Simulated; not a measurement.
# MnCl2: further runs on the relaxed cell

Aim: for MnCl2, see whether it has a gap, which orbitals make up the states near it and how charge is shared and see how the gap depends on the functional.

The COD entry's cell or inner coordinates are ideal or old and differ from later refinements, so a difference from it is no clean test against experiment.

Program: an electronic-structure code. Level of theory: DFT PBE+D3(BJ), scalar-relativistic, plane waves, PAW. These are calculated values, not measurements.

1 further run of the same task is left out (set aside as unsound or not needed).

**What is known from experiment.**

MnCl$_2$, layered rhombohedral solid ($R\bar{3}m$)

Q: What is the formation enthalpy?
A: Reference works give $-115.245$ kcal/mol at 0 K [1], and $-115.19$ [2] and $-115.03$ kcal/mol [3] at 298.15 K, all from the elements. The two room-temperature figures differ by 0.16 kcal/mol. That difference is small against the usual error of a calculated formation energy.

Q: What is known of cohesion against free ions?
A: A Born-Haber cycle gives a compiled lattice energy of 599.6 kcal/mol relative to gaseous ions [7]. It rests on older thermochemical data, and it is not an atomization energy.

Q: How dense is the solid, and what is its entropy?
A: The compiled density is 2.98 g/cm$^3$ [4], and the standard molar entropy of the crystal is 118.2 J/(mol K) [5]. Zero-point motion and thermal expansion make the real crystal less dense than a static one, by roughly one or two percent.

Q: How does it behave magnetically?
A: It orders antiferromagnetically at 1.96 K, a compiled value [6]; this is the upper of two successive magnetic transitions, the second lying near 1.8 K. Susceptibility of the solid compound gives an effective paramagnetic moment of 5.75 $\mu_\mathrm{B}$ per Mn(II), also compiled [8]. For a high-spin $d^5$ ion the effective moment exceeds the static site moment, which is about 5 $\mu_\mathrm{B}$ in the ionic limit, so the two are not to be equated.

Sources

[1] a printed reference work, on thermochemical properties of magnesium and manganese compounds
[2] a printed reference work, on thermochemical data of solid and liquid halides
[3] a printed reference work, on standard thermochemical properties of inorganic compounds
[4] a printed reference work, on physical properties of inorganic compounds
[5] a printed reference work, on standard thermodynamic properties of inorganic substances
[6] a printed reference work, on antiferromagnetic ordering temperatures of transition metal salts
[7] a printed reference work, on lattice energies of ionic metal halides
[8] a printed reference work, on magnetic moments of iron-group ions and complexes

This is context; the session makes no direct comparison.

### 1 The system as given

The structure is trigonal, space group R-3m (No. 166). Conventional cell: a = 3.661 Å, b = 3.661 Å, c = 17.457 Å, α = 90.00°, β = 90.00°, γ = 120.00°. Around Mn (site symmetry -3m) lie 6 Cl at 2.53 Å. Cl (site symmetry 3m) has 3 Mn at 2.53 Å as nearest neighbours.

Structure file:

```cif
data_structure
_symmetry_space_group_name_H-M 'R-3m:H'
_symmetry_Int_Tables_number 166
_cell_length_a 3.6606
_cell_length_b 3.6606
_cell_length_c 17.4572
_cell_angle_alpha 90.000
_cell_angle_beta 90.000
_cell_angle_gamma 120.000
_cell_volume 202.58
loop_
_atom_site_label
_atom_site_type_symbol
_atom_site_symmetry_multiplicity
_atom_site_Wyckoff_symbol
_atom_site_fract_x
_atom_site_fract_y
_atom_site_fract_z
_atom_site_occupancy
Mn1 Mn 3 a 0.00000 0.00000 0.00000 1
Cl1 Cl 6 c 0.33333 0.66667 0.92039 1
```

It is the result of an earlier relaxation at this level (volume 22.51 Å³/atom; gap on the mesh: 1.60 eV, site moments up to 4.4 μB).

### 2 Bands, states and charges

input.yaml

```yaml
crystal:
  lattice:
    - [1.830288791, 1.0567177262, 5.8190612679]
    - [-1.830288791, 1.0567177262, 5.8190612679]
    - [0.0, -2.1134354524, 5.8190612679]
  atoms:
    - { symbol: Mn, position: [0.0, 0.0, 0.0], spin: 4.8 }
    - { symbol: Cl, position: [0.2537277762, 0.2537277762, 0.2537277762], spin: 0.13 }
    - { symbol: Cl, position: [0.7462722238, 0.7462722238, 0.7462722238], spin: 0.13 }
basis:
  ecutwfc: 420
kpoints:
  mp_grid: { grid: [9, 9, 9] }
  band_path:
    path:
      - [[0.0, 0.0, 0.0], [0.5, 0.5, 0.5], [0.81134862, 0.18865138, 0.5]]
      - [[0.5, -0.18865138, 0.18865138], [0.5, 0.0, 0.0], [0.0, 0.0, 0.0], [0.34432569, -0.34432569, 0.0]]
      - [[0.65567431, 0.0, 0.34432569], [0.5, 0.0, 0.5], [0.0, 0.0, 0.0]]
    npoints: 14
hamiltonian:
  xc: pbe
  dispersion: d3bj
scf:
  occupations: { method: gaussian, width: 0.02 }
output:
  forces: true
  stress: true
  eigenvalues: true
  populations: true
  dos: { projected: true, de: 0.02, nscf_kmesh: { grid: [14, 14, 14] } }
  bader: true
magnetization:
  spin_polarized: true
checkpoint:
  read: start.run
  write: ck
  compress: false
  write_wavefunctions: false
  write_every: 100000
```

Output:

```text
Warning: checkpoint.read: spin seed differs: saved 7580c05e851c…, current bbdc758b3fc8…; the loaded state replaces the seed-built initial guess (but the starting_ns of a DFT+U solve that opens without the state's occupation matrices), so the run may converge into the producing seed's basin, or, where the symmetry group that follows from this deck's starting moments and starting_ns does not hold the saved magnetisation, lose that magnetisation at its first build. Where atoms have moved since the state was saved, this difference can also decide whether moments are moved with them. A self-consistent run of this deck without the state starts from its starting moments and, under a DFT+U term, its starting_ns
Warning: RAYON_NUM_THREADS=1 ignored (pool sized by the plan → 1); use --threads N
basis.fft_grid_basis auto: the FFT boxes are laid along the combinations [[1, 0, -1], [0, 1, -1], [0, 0, 1]] of the cell's own vectors, 3.661, 3.661 and 6.191 Å long. The dense box has 25×25×45 points. Along the cell's own vectors, as sized, it would have 45×45×45, 3.24 times as many. Of the 12 symmetry operations that the crystal satisfies within crystal.symmetry.tolerance (time reversal apart; of a slab, those that keep its plane) the dense box along the cell's own vectors carries 12, and the one as laid loses 8 of those. basis.fft_grid_basis: typed keeps the cell's own vectors: state it where this run's energies or levels are differenced outside the engine with another run's, or held beside a run that keeps those vectors.
Engine: dft, x86_64-unknown-linux-gnu
Pseudopotentials: kind: paw
Pseudopotential: Mn, paw, valence charge 15, recommended cutoff 420 eV (normal), Mn.paw
Pseudopotential: Cl, paw, valence charge 7, recommended cutoff 420 eV (normal), Cl.paw
Functional definition: PBE
  parameter kappa = 0.804
  parameter beta = 0.06672455060314922
  exchange = pbe_x(kappa = kappa, mu = beta*pi^2/3)
  correlation = pbe_c(beta = beta)
Crystal: 3 atoms, lattice volume = 67.528 Å³
Basis set: ecut = 420 eV, 1303 PW (Γ), FFT grids on a1−a3, a2−a3, a3, exchange–correlation on 50×50×90 points (8 copies of the dense FFT grid, shifted against one another)
Bands: 22, of which v1, the nominal top of the filled ones, is band 15 counted from 1 (14 counted from 0)
Symmetry: 12 space group operations
Space group: R-3m (ITA 166), of the structure as read, at distance tolerance 4.1e-5 Å
Magnetic group: BNS 166.97 (UNI 1327), of the structure as read, at distance tolerance 4.1e-5 Å
k-points: 85 of 729
Non-local potential: Mn, projectors of the file, l = 0: 3, l = 1: 2, l = 2: 3, l = 3: 1
Non-local potential: Cl, projectors of the file, l = 0: 2, l = 1: 2, l = 2: 2
PAW form: soft (Blöchl's): semilocal exchange-correlation on the pseudo side does not see the compensation charge
PAW one-centre angular grid: Mn, 590 points (default); XC on 64 Gauss nodes
PAW one-centre angular grid: Cl, 110 points (default); XC on 64 Gauss nodes
Initial density: read from a saved state, or passed on in memory by an earlier SCF of this step, an earlier step, the calling program or the single point that the run made first
Stability of the state it starts from, as read at its close in the collinear treatment: not read negative (Ritz values of 1 − χ₀K, real part plus size of imaginary part, from 0.58 to 0.68, by its mixing steps under the symmetry group of the SCF that read it); its run was given moments
Starting moments: Σ|m| = 5.06 μB on 3 of 3 sites; this step starts from the density that it was given
Initial wavefunctions: pseudopotential atomic-orbital guess
Functional: x = pbe(κ = 0.804, μ = 0.2195149727645171), c = pbe(β = 0.06672455060314922)
iter 1 solved again at ethr=1.04e-7 eV; its pass at ethr=3.10e-3 eV (dr2=3.02e-5 eV) is discarded
SCF iter   1: F=—  HF=-6061.776670 eV  |F-HF|=—  |Δ(HF+E_count)|=         —  Δρ=3.05e-7 (↑3.05e-7 ↓2.42e-7)  dr2=4.17e-11  dr2_m=2.27e-11  M=5.000 μB ∫|m|=5.000 μB  β_m=0.30  ethr=1.04e-7  ⟨swp⟩=3.1  Hψ=28191  notcnv=0
eigensolver tolerance schedule: the retry pair's looser diagonalisation over-reported the residual by 723898.94 of it (diagonalisation noise at an unbounded share of the residual, at the tolerance the schedule requests for it); recorded, not acted on — ethr = c·dr2/N_el stays at c = 1.0e-1
preconditioner: auto → none  [insulator: Δε(μ)=1.600 eV  Ē_g=11.257 eV  σ=0.020 eV  W_gap=1.00  n_scr=16 (ndim 8)  ℏωp=20.7 eV  f_vac=0.089  D(μ)=0.00/eV (n_scr^D=0)  ε∞_Penn≈4.4]
SCF iter   2: F=-6061.776670 eV  HF=-6061.776670 eV  |F-HF|=1.18e-11  |Δ(HF+E_count)|=   1.62e-8  Δρ=1.27e-7 (↑1.27e-7 ↓7.24e-8)  dr2=1.73e-11  dr2_m=1.71e-12  M=5.000 μB ∫|m|=5.000 μB  ethr=1.00e-12  ⟨swp⟩=5.9  Hψ=14615  notcnv=0
SCF 1 converged in 2 iterations: F = -6061.776670 eV  dr2 = 1.73e-11
NSCF: frozen V_eff on 101 k-points
NSCF: frozen V_eff on 288 k-points
SCF converged after 2 iterations
Magnetization: 5.0000 μB (17.0000 up, 12.0000 down)
Absolute magnetization: 5.0000 μB (∫|ρ↑−ρ↓|, with the PAW one-centre terms)
Spin contamination: 0.0060 ħ² per cell (⟨S²⟩ above its minimum at these occupations)
Per-site moments (μB) at R_I (Å): [(4.364750025535024, 1.0433758798443504), (0.12070941610448815, 1.0433758798443507), (0.12070941610448811, 1.0433758798443504)]
Free energy (F): -6061.776670 eV
Harris-Foulkes:  -6061.776670 eV  (|F-HF|=1.18e-11)
Internal energy: -6061.776670 eV  (E = F + TS)
E sigma→0 (E₀):  -6061.776670 eV
Fermi energy:    5.903175 eV
--- Per-component energies (eV) ---
  E_band       = -401.931943
  E_kinetic    = 620.992941
  E_local      = -3587.544789  (includes V_loc(G=0)·N_el)
  E_nonlocal   = 311.554126
  E_hartree    = 1471.475088
  E_xc         = -324.532446
  E_vxc        = -384.961050  (∫ρ·V_xc dr)
  E_paw        = -2626.919122  (= ΣΔE_a)
  E_vpaw       = -304.923665  (= ΣTr[D̂ρ^β])
  E_aug_tail   = 0.000170  (compensation charges beyond the density's cutoff)
  E_ewald      = -1926.053462
  E_disp       = -0.749177  (pairwise vdW)
  E_smearing   = -0.000000  (= −TS)
  E_closure    = -0.000000  (closes the sum)
  Σ components = -6061.776670   (vs F -6061.776670, Δ=0.00e0)
--- Forces (eV/Å), atoms counted from 1 ---
  atom   1  Mn     0.00000000     0.00000000     0.00000000
  atom   2  Cl     0.00000000    -0.00000000    -0.00004635
  atom   3  Cl     0.00000000     0.00000000     0.00004635
  max |Σ_I F_I| component: 6.78e-21 eV/Å
--- Stress (GPa, compression-positive) ---
       -0.003692       0.000000       0.000000
        0.000000      -0.003692       0.000000
        0.000000       0.000000       0.017718
  P = ⅓ Tr σ = 0.0034 GPa (0.034 kbar)
--- Band table (eV; the first three rows and the last of 170) ---
  k-point 0 ↑: bands = ["-75.8355", "-44.6021", "-44.5874", "-44.5874", "-10.5891", "-9.7484", "-0.2995", "0.9972", "0.9972", "2.9683", "2.9683", "2.9792", "2.9792", "3.2562", "3.3980", "5.0425", "5.0425", "8.5087", "10.1984", "13.3630", "13.3630", "15.4712"]
  k-point 1 ↑: bands = ["-75.8355", "-44.6020", "-44.5883", "-44.5877", "-10.5200", "-9.7362", "-0.1850", "0.9081", "1.0250", "2.2945", "2.5751", "3.0824", "3.2137", "3.3123", "3.5266", "4.8736", "4.9867", "8.9905", "10.6832", "12.8245", "13.6179", "15.1380"]
  k-point 2 ↑: bands = ["-75.8354", "-44.6017", "-44.5903", "-44.5882", "-10.3336", "-9.7092", "0.1014", "0.7272", "1.0864", "1.3703", "2.2366", "2.7930", "3.1342", "3.4669", "3.6135", "4.6894", "4.9013", "9.9656", "11.3940", "12.5089", "14.1635", "14.3181"]
  k-point 84 ↓: bands = ["-70.9484", "-39.8020", "-39.7972", "-39.7963", "-10.1825", "-9.7634", "0.9923", "1.6453", "2.1243", "2.5469", "2.7342", "2.9102", "7.0861", "7.2145", "7.4124", "8.0767", "8.2180", "11.0124", "11.4244", "14.0275", "14.3518", "14.7276"]
--- Löwdin populations: 3 sites ---
  site symbol       q [e]    m [muB]
     0     Mn     13.8596     4.6419
     1     Cl      7.4972     0.1638
     2     Cl      7.4972     0.1638
  spilling = 0.005034 (of n_electrons = 29.000000)
--- Bader charges: 3 sites ---
  site symbol  charge [e]  shift [e]    m [muB]
     0     Mn      1.3437     0.0015     4.5586
     1     Cl     -0.6719     0.0008     0.2207
     2     Cl     -0.6719     0.0008     0.2207
  estimated error of the sums over rays = 2.6e-4 e
```

Run time: 48 s. Hardware: 1 thread of an x86-64 CPU, shared host; peak memory 0.62 GiB.

start.run is the saved state of the run that this one goes on from.

Per atom:

```csv
atom,moment in the atom's sphere (μB),Löwdin electrons,Bader charge (e),Bader volume (Å³)
Mn1,4.36,13.86,+1.34,11.4
Cl2,0.12,7.50,-0.67,27.9
Cl3,0.12,7.50,-0.67,27.9
```

From bands.tsv, the levels nearest the gap at the path's corners, in eV from the valence-band top:

```
point  band 14 up  band 15 up  band 16 up  band 17 up  band 13 dn  band 14 dn  band 15 dn  band 16 dn
    Γ       -1.85       -1.71       -0.06       -0.06        2.00        2.00        2.30        3.09
    T       -2.12       -1.65        0.00        0.00        2.01        2.01        2.22        3.13
   H2       -1.64       -1.60       -0.40       -0.31        2.23        2.41        2.51        3.14
   H0       -1.64       -1.60       -0.40       -0.31        2.23        2.41        2.51        3.14
    L       -1.83       -1.68       -0.33       -0.19        1.75        2.55        2.59        3.17
    Γ       -1.85       -1.71       -0.06       -0.06        2.00        2.00        2.30        3.09
   S0       -1.62       -1.61       -0.40       -0.32        2.24        2.45        2.47        3.12
   S2       -1.62       -1.61       -0.40       -0.32        2.24        2.45        2.47        3.12
    F       -1.83       -1.70       -0.04       -0.03        1.58        2.56        2.60        3.26
    Γ       -1.85       -1.71       -0.06       -0.06        2.00        2.00        2.30        3.09
```

Highest filled and lowest empty level along the path:

```
distance (1/Å)  highest filled (eV)  lowest empty (eV)
          0.00                -0.06               2.00
          0.15                -0.05               2.00
          0.31                -0.02               2.00
          0.46                 0.00               2.01
          0.69                -0.02               2.01
          1.00                -0.19               2.06
          1.30                -0.30               2.11
          1.61                -0.31               2.23
          1.75                -0.30               2.28
          1.93                -0.30               2.09
          2.12                -0.25               1.83
          2.33                -0.19               1.75
          2.62                -0.22               1.83
          2.90                -0.18               1.96
          3.19                -0.07               2.00
          3.52                -0.16               2.03
          3.85                -0.17               2.17
          4.19                -0.15               2.25
          4.45                -0.32               2.24
          4.60                -0.24               2.05
          4.75                -0.11               1.80
          4.90                -0.04               1.61
          5.13                -0.06               1.62
          5.43                -0.16               1.83
          5.73                -0.14               1.98
          6.03                -0.06               2.00
```

Counts of states by energy window (eV from the valence-band top), total and by projection:

```csv
from,to,total,Mn 4s,Mn 3d,Cl 3p
-5,-4,3.76,0.18,0.54,2.95
-4,-3,4.31,0.03,0.80,3.41
-3,-2,3.51,0.01,0.62,2.84
-2,-1,2.73,0.01,2.19,0.51
-1,0,1.99,0.00,1.09,0.87
0,1,0.01,0.00,0.00,0.00
1,2,0.62,0.01,0.57,0.02
2,3,2.75,0.01,2.56,0.11
3,4,1.65,0.01,1.36,0.23
4,5,0.30,0.18,0.00,0.05
5,6,1.14,0.56,0.00,0.18
6,7,1.87,0.48,0.01,0.14
```

A further 13 or so states lie below the table's range.

[end of part 1 of 4]
